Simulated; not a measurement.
# CaIr2: relaxation and properties

This session takes CaIr2 and sets out to relax cell and atoms, see whether it has a gap, which orbitals make up the states near it and how charge is shared and compare with the cell as listed.

Program: an electronic-structure code. Level of theory: DFT PBE, scalar-relativistic, plane waves, PAW. These are calculated values, not measurements.

### 1 The starting structure

Symmetry: Fd-3m, No. 227, cubic system. Conventional cell: a = 7.542 Å, b = 7.542 Å, c = 7.542 Å, α = 90.00°, β = 90.00°, γ = 90.00°. Ca (site symmetry -43m) is surrounded by 12 Ir at 3.13 Å and 4 Ca at 3.27 Å. Ir (site symmetry -3m) is surrounded by 6 Ir at 2.67 Å.

As a file:

```cif
data_structure
_symmetry_space_group_name_H-M 'Fd-3m:1'
_symmetry_Int_Tables_number 227
_cell_length_a 7.5423
_cell_length_b 7.5423
_cell_length_c 7.5423
_cell_angle_alpha 90.000
_cell_angle_beta 90.000
_cell_angle_gamma 90.000
_cell_volume 429.06
loop_
_atom_site_label
_atom_site_type_symbol
_atom_site_symmetry_multiplicity
_atom_site_Wyckoff_symbol
_atom_site_fract_x
_atom_site_fract_y
_atom_site_fract_z
_atom_site_occupancy
Ca1 Ca 8 b 0.25000 0.75000 0.25000 1
Ir1 Ir 16 c 0.12500 0.12500 0.12500 1
```

The structure comes from the Materials Project (structure only). Such an entry need not be the stable form.

(A quick probe on a coarse mesh, which set the mesh and smearing, is not shown.)

### 3 Full relaxation

Input file input.yaml:

```yaml
crystal:
  lattice:
    - [0.0, 3.7711580356, 3.7711580356]
    - [3.7711580356, 0.0, 3.7711580356]
    - [3.7711580356, 3.7711580356, 0.0]
  atoms:
    - { symbol: Ca, position: [0.25, 0.25, 0.25] }
    - { symbol: Ca, position: [0.0, 0.0, 0.0] }
    - { symbol: Ir, position: [0.625, 0.625, 0.625] }
    - { symbol: Ir, position: [0.125, 0.625, 0.625] }
    - { symbol: Ir, position: [0.625, 0.125, 0.625] }
    - { symbol: Ir, position: [0.625, 0.625, 0.125] }
basis:
  ecutwfc: 420
kpoints:
  mp_grid: { grid: [8, 8, 8] }
hamiltonian:
  xc: pbe
scf:
  occupations: { method: gaussian, width: 0.1 }
output:
  forces: true
  stress: true
  eigenvalues: true
  write_density: true
  write_potential: true
  elf: true
  volumetric_format: npy
relax:
  adjacent_minimum: "off"
  f_tol: 0.005
  max_steps: 80
  cell: { stress_tol: 0.05 }
```

The run is started by

```bash
dft run input.yaml --threads 2 --pin off --max-ram 5120MiB --backend cpu --events-out ev --progress --plain --runs-dir out
```

The session goes on with these runs: bands, states and charges; back to the database's cell.

Before running it: what results should come out? Wanted: relaxed cell; volume; formation energy; gap; states at the Fermi level; Bader charges; listed cell.

**Answer**, as computed:

| quantity | value |
| --- | --- |
| relaxed cell (conventional) | a = 7.578 Å, b = 7.578 Å, c = 7.578 Å, α = 90.00°, β = 90.00°, γ = 90.00° |
| space group (0.01 Å) | Fd-3m (No. 227) |
| volume | 18.13 Å³/atom |
| formation energy (elements from runs with the same settings, not shown) | -0.45 eV/atom |
| gap | none (metal) |
| states at the Fermi level | 8.37 per eV per cell |
| Bader charges | Ca +1.33, Ir -0.66 e |
| listed cell | 1.9 meV/atom above the relaxed cell, 2.5 GPa, gap none (metal) |

In words: The cell grew by 1.4 % in volume on relaxing. Measured lattice constant a of CaIr2: 7.545 Å (a printed reference work (monograph)). This calculation gives 7.578 Å (+0.4 %). That is the cell relaxed with PBE, without thermal expansion or zero-point motion. Bands cross the Fermi level: a metal at this level of theory. Of the projected weight within 0.25 eV of the Fermi level, the largest part is Ir 5d (97 %). Bader charges reach 1.3 e, so charge transfer in this metal is strong. Held at the listed cell, the crystal is under 2.5 GPa and lies 1.9 meV/atom higher. Spin-orbit coupling is left out, which matters for the bands of Ir.

**Sources of the measured values.**

A printed reference work (monograph) reports, for a bulk crystal of CaIr2: lattice constant a 7.545 Å.

Wall-clock times with 6 atoms in the input: PBE single point (3 runs), 0.78 to 23 s each; PBE cell relaxation, 13 s. They ran on 2 threads of Intel Xeon 6975P-C (Granite Rapids). The times give a sense of scale, and aren't a controlled comparison. The hosts were shared, so the times are rough. The program was a development build.
